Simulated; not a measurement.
**TiB2: relaxation and properties**

The task, for TiB2: find the equilibrium cell, compute bands, density of states and charges and fit an equation of state.

Computed with an electronic-structure code (DFT r2SCAN, scalar-relativistic, plane waves, PAW, unless a step's input says otherwise).

### Step 1. The structure to begin with

Symmetry: P6/mmm, No. 191, hexagonal system. The conventional cell has a = 3.029 Å, b = 3.029 Å, c = 3.228 Å, α = 90.00°, β = 90.00°, γ = 120.00°. Ti (site symmetry 6/mmm) has 12 B at 2.38 Å as nearest neighbours. Around B (site symmetry -6m2) lie 3 B at 1.75 Å and 6 Ti at 2.38 Å.

Coordinates:

```
CELL_PARAMETERS angstrom
3.02920 0.00000 0.00000
-1.51460 2.62336 0.00000
0.00000 0.00000 3.22840
ATOMIC_POSITIONS crystal
Ti 0.00000 0.00000 0.00000
B 0.33333 0.66667 0.50000
B 0.66667 0.33333 0.50000
```

Source of the structure: the Crystallography Open Database.

(A quick probe on a coarse mesh, which set the mesh and smearing, is not shown.)

### Step 3. Full relaxation

Input file input.yaml:

```yaml
crystal:
  lattice:
    - [3.0292, 0.0, 0.0]
    - [-1.5146, 2.6233641531, 0.0]
    - [0.0, 0.0, 3.2284]
  atoms:
    - { symbol: Ti, position: [0.0, 0.0, 0.0] }
    - { symbol: B, position: [0.3333333333, 0.6666666667, 0.5] }
    - { symbol: B, position: [0.6666666667, 0.3333333333, 0.5] }
basis:
  ecutwfc: 500
kpoints:
  mp_grid: { grid: [15, 15, 14] }
hamiltonian:
  xc: r2scan
scf:
  occupations: { method: gaussian, width: 0.1 }
output:
  forces: true
  stress: true
  eigenvalues: true
relax:
  adjacent_minimum: "off"
  f_tol: 0.005
  max_steps: 80
  cell: { stress_tol: 0.05 }
```

The run is started by

```console
> dft run input.yaml --threads 1 --pin off --max-ram 2560MiB --backend cpu --events-out ev --progress --plain --runs-dir out
```

The session goes on with these runs: electronic structure at the relaxed geometry; the cell scaled to 0.97 of its volume; the cell scaled to 1.03 of its volume; the cell scaled to 0.94 of its volume; point at V/V0 = 1.06.

Before running it: what results should come out? Wanted: relaxed cell; volume; formation energy; gap; states at the Fermi level; Bader charges; equilibrium volume of the fit; bulk modulus.

As calculated:

```
                                                               quantity                                                                       value
                                                           relaxed cell  a = 3.025 Å, b = 3.025 Å, c = 3.222 Å, α = 90.00°, β = 90.00°, γ = 120.00°
                                                   space group (0.01 Å)                                                            P6/mmm (No. 191)
                                                                 volume                                                                8.51 Å³/atom
formation energy (elements from runs with the same settings, not shown)                                                               -1.12 eV/atom
                                                                    gap                                                                none (metal)
                                              states at the Fermi level                                                        0.36 per eV per cell
                                                          Bader charges                                                         Ti +1.54, B -0.77 e
                                          equilibrium volume of the fit                                                                8.51 Å³/atom
                                                           bulk modulus                                                                     258 GPa
                                                its pressure derivative                                                                         3.9
```

**Reading.** Relaxation left the volume within 0.5 % of the start. A measured lattice constant a of TiB2 is 3.028 Å (a printed reference work, monograph); the calculated 3.025 Å misses it by -0.1 %. Measured lattice constant c of TiB2: 3.228 Å (a printed reference work, monograph). This calculation gives 3.222 Å (-0.2 %). That is the cell relaxed with r2SCAN, without thermal expansion or zero-point motion. Bands cross the Fermi level: a metal at this level of theory. Of the projected weight within 0.25 eV of the Fermi level, the largest part is Ti 3d (83 %). Charge transfer between the atoms is strong (Bader charges up to 1.5 e). The fit puts the minimum at 8.51 Å³/atom with B = 258 GPa and B' = 3.9.

**Sources of the measured values.**

A printed reference work, monograph reports, for a bulk crystal of TiB2: lattice constant a 3.028 Å; lattice constant c 3.228 Å.

Wall times with 3 atoms in the input, where recorded: r2SCAN single point (2 runs), 1 to 25 s each; r2SCAN fixed-volume relaxation (4 runs), 12 to 19 s each; r2SCAN cell relaxation, 24 s. They ran on one thread of Intel Xeon Gold 6455B (Sapphire Rapids). Each time covers all that its run computed. The hosts were shared, so the times are rough. The program was a development build.
